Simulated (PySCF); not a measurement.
# UBLYP/cc-pVTZ run of CN (SMILES [C]#N)

What is the vertical ionisation energy of CN at UBLYP/cc-pVTZ? Input form: a Python script.

The calculation is run with PySCF 2.14.0.

3 further runs of the same task are left out: 3 set aside as unsound or not needed.

**What is known from experiment.**

**Q: What is the bond length?**
A: Reference works give 1.1718 Å for the gas-phase molecule in its ²Σ ground state [1, 2]. This is the equilibrium separation, derived from molecular spectroscopy [1].

**Q: Where does the C–N stretch lie?**
A: The compiled harmonic wavenumber of gaseous ¹²C¹⁴N is 2068.705 cm⁻¹ [1], the value to set beside a harmonic calculation. Anharmonicity lowers the observed fundamental by roughly 26 cm⁻¹. A gas-phase fundamental of 2046.16 cm⁻¹, quoted from earlier work [4], lies only 22.5 cm⁻¹ below the harmonic value and so appears about 4 cm⁻¹ too high. In solid argon, infrared spectra place the band at 2044.4 cm⁻¹ [3, 4], and that of ¹³CN at 2002.2 cm⁻¹ [4]. These are fundamentals of the trapped radical, which the matrix may shift slightly from the gas.

**Q: What is known of electronic excitation, ionisation and electron attachment?**
A: Laser-induced fluorescence in acetonitrile or methane/nitrogen plasmas excites the B ²Σ⁺ ← X ²Σ⁺ transition at 387 nm [7]; this is a pump wavelength, not a measured absorption maximum. The compiled first ionisation energy is 14 eV [11], a rounded value. For the electron affinity, reference works give 3.82 eV [5] and 3.862 eV [6]; the second agrees with the accepted value, while the first is older and slightly low.

**Q: How strong is the bond, and what is the enthalpy of formation?**
A: The compiled dissociation energy D₀ is 755.6 kJ/mol [10], roughly 10 kJ/mol above the value now accepted. Compiled enthalpies of formation of the gas are 423 ± 4 kJ/mol [8] and, at 0 K, 456 ± 12 kJ/mol [9]. Both are old values, lying on either side of the roughly 440 kJ/mol now accepted, and the difference between them is far too large to come from temperature. None of these three energies is suited to a fine test.

Sources

[1] a printed reference work, on spectroscopic constants of diatomic molecules
[2] a printed reference work, on bond properties of heteronuclear diatomic molecules
[3] "Cyanides, Isocyanides, and Hydrides of Zn, Cd and Hg from Metal Atom and HCN Reactions: Matrix Infrared Spectra and Electronic Structure Calculations" (2021, doi:10.1002/cphc.202100011)
[4] "(Noble Gas) n ‐NC+ Molecular Ions in Noble Gas Matrices: Matrix Infrared Spectra and Electronic Structure Calculations" (2021, doi:10.1002/chem.202103142)
[5] a printed reference work, on molecular dipole moments, polarizabilities and electron affinities
[6] a printed reference work, on electron affinities and ionization of atoms and molecules
[7] a printed reference work, on laser-induced fluorescence detection of plasma species
[8] a printed reference work, on thermochemical and electrochemical data tables
[9] a printed reference work, on standard thermodynamic properties of substances
[10] a printed reference work, on spatial-energy parameters and molecular dissociation energies
[11] a printed reference work, on molecular orbital description of homonuclear diatomic molecules

The runs below aren't set against these values.

## 1. The structure to begin with

CN: 2 atoms, total charge 0, spin state doublet. SMILES: `[C]#N`. The shape is that of a PBE0-D4/def2-TZVP optimisation.

Bond lengths: C1–N2 1.160 Å.

## 2. The energy at UBLYP/cc-pVTZ

File run.py:

```python
# [C]#N
from pyscf import gto, dft

system = gto.Mole()
system.atom = '''
C    0.495600  -0.160400   0.255200
N   -0.495600   0.160400  -0.255200
'''
system.spin = 1
system.verbose = 4
system.max_memory = 1860
system.basis = 'cc-pvtz'
system.build()

calc0 = dft.UKS(system, xc='blyp')
calc0.grids.level = 5
calc0.conv_tol = 1e-10
calc0.kernel()
if not calc0.converged:
    calc0 = calc0.newton().run(calc0.mo_coeff, calc0.mo_occ)

e_tot = calc0.e_tot
print('Final energy', e_tot)
```

The run is started by

```bash
$ OMP_NUM_THREADS=1 python run.py
```

The program printed:

```text
PySCF version 2.14.0

[INPUT] num. atoms = 2
[INPUT] num. electrons = 13
[INPUT] charge = 0
[INPUT] spin (= nelec alpha-beta = 2S) = 1
[INPUT] symmetry False subgroup None
[INPUT] Mole.unit = angstrom
[INPUT] Symbol           X                Y                Z      unit          X                Y                Z       unit  Magmom
[INPUT]  1 C      0.495600000000  -0.160400000000   0.255200000000 AA    0.936548267334  -0.303112070380   0.482258106989 Bohr   0.0
[INPUT]  2 N     -0.495600000000   0.160400000000  -0.255200000000 AA   -0.936548267334   0.303112070380  -0.482258106989 Bohr   0.0

nuclear repulsion = 19.1577415813587
number of shells = 18
number of NR pGTOs = 84
number of NR cGTOs = 60
basis = cc-pvtz
ecp = {}

******** <class 'pyscf.dft.uks.UKS'> ********
method = UKS
initial guess = minao
damping factor = 0
level_shift factor = 0
DIIS = <class 'pyscf.scf.diis.CDIIS'>
diis_start_cycle = 1
diis_space = 8
diis_damp = 0
SCF conv_tol = 1e-10
SCF conv_tol_grad = None
SCF max_cycles = 50
direct_scf = True
direct_scf_tol = 1e-13
number electrons alpha = 7  beta = 6
XC library pyscf.dft.libxc version 7.0.0
    S. Lehtola, C. Steigemann, M. J.T. Oliveira, and M. A.L. Marques.,  SoftwareX 7, 1–5 (2018)
XC functionals = blyp
    A. D. Becke.,  Phys. Rev. A 38, 3098 (1988)
    C. Lee, W. Yang, and R. G. Parr.,  Phys. Rev. B 37, 785 (1988)
    B. Miehlich, A. Savin, H. Stoll, and H. Preuss.,  Chem. Phys. Lett. 157, 200 (1989)
radial grids:
    Treutler-Ahlrichs [JCP 102, 346 (1995); DOI:10.1063/1.469408] (M4) radial grids

becke partition: Becke, JCP 88, 2547 (1988); DOI:10.1063/1.454033
pruning grids: <function nwchem_prune>
grids dens level: 5
symmetrized grids: False
atomic radii adjust function: <function treutler_atomic_radii_adjust>
small_rho_cutoff = 0
Set gradient conv threshold to 1e-05
tot grids = 85096
init E= -92.8912250721081
[... the frontier-level lines of each cycle are left out ...]


cycle= 1 E= -92.6887478872588  delta_E= 0.202  |g|= 0.316  |ddm|= 0.927
cycle= 2 E= -91.7377153361224  delta_E= 0.951  |g|=  1.4  |ddm|= 0.792
cycle= 3 E= -92.7348746697695  delta_E= -0.997  |g|= 0.065  |ddm|= 0.661
cycle= 4 E= -92.7365008647527  delta_E= -0.00163  |g|= 0.0217  |ddm|= 0.0471
cycle= 5 E= -92.7367242215505  delta_E= -0.000223  |g|= 0.00298  |ddm|= 0.0165
cycle= 6 E= -92.736729041881  delta_E= -4.82e-06  |g|= 0.000619  |ddm|= 0.00321
cycle= 7 E= -92.7367294046377  delta_E= -3.63e-07  |g|= 0.000305  |ddm|= 0.000732
cycle= 8 E= -92.7367295207992  delta_E= -1.16e-07  |g|= 0.0001  |ddm|= 0.000473
cycle= 9 E= -92.736729530769  delta_E= -9.97e-09  |g|= 4.82e-06  |ddm|= 0.000166
cycle= 10 E= -92.7367295307806  delta_E= -1.16e-11  |g|= 7.93e-07  |ddm|= 5.31e-06
Extra cycle  E= -92.7367295307739  delta_E= 6.68e-12  |g|= 4.03e-06  |ddm|= 2.69e-06
converged SCF energy = -92.7367295307739  <S^2> = 0.75421311  2S+1 = 2.0042087
Final energy -92.73672953077394
```

Run time: 4.8 s. Hardware: 1 thread of Arm Neoverse V2, shared host; peak memory 0.29 GiB.

## 3. The singlet cation

File geometry.xyz:

```xyz
2
CN
C      0.495600    -0.160400     0.255200
N     -0.495600     0.160400    -0.255200
```

File job.py:

```python
from pyscf import gto, dft

mol = gto.M(
    atom='geometry.xyz',
    verbose=3,
    max_memory=1860,
    charge=1,
    basis='cc-pvtz',
)

calc0 = dft.RKS(mol, xc='blyp')
calc0.conv_tol = 1e-10
calc0.grids.level = 5
calc0.kernel()
if not calc0.converged:
    calc0 = calc0.newton().run(calc0.mo_coeff, calc0.mo_occ)

energy = calc0.e_tot
print('Final energy', energy)
```

The run is started by

```bash
$ OMP_NUM_THREADS=1 python job.py
```

The program printed:

```text
converged SCF energy = -92.199666584371
Final energy -92.19966658437097
```

Wall time 3.3 s (1 thread of Arm Neoverse V2, shared host); peak memory 0.28 GiB.

## 4. Summary of results

Level: UBLYP/cc-pVTZ.

| quantity | value |
| --- | --- |
| doublet CN: total energy | -92.73673 Eh |
| doublet CN: dipole moment | 1.07 D |
| doublet CN: HOMO energy (highest over α and β) | -9.24 eV |
| doublet CN: LUMO energy (lowest over α and β) | -7.65 eV |
| doublet CN: ⟨S²⟩ | 0.754 |
| singlet cation: total energy | -92.19967 Eh |
| singlet cation: HOMO energy | -19.81 eV |
| singlet cation: LUMO energy | -19.60 eV |
| singlet cation: HOMO–LUMO gap | 0.21 eV |
| vertical ionisation energy (to the singlet cation) | 14.614 eV |

In words: The vertical ionisation energy comes to 14.61 eV (1410 kJ/mol). Only the singlet of the ionised species was computed; a triplet could lie lower.
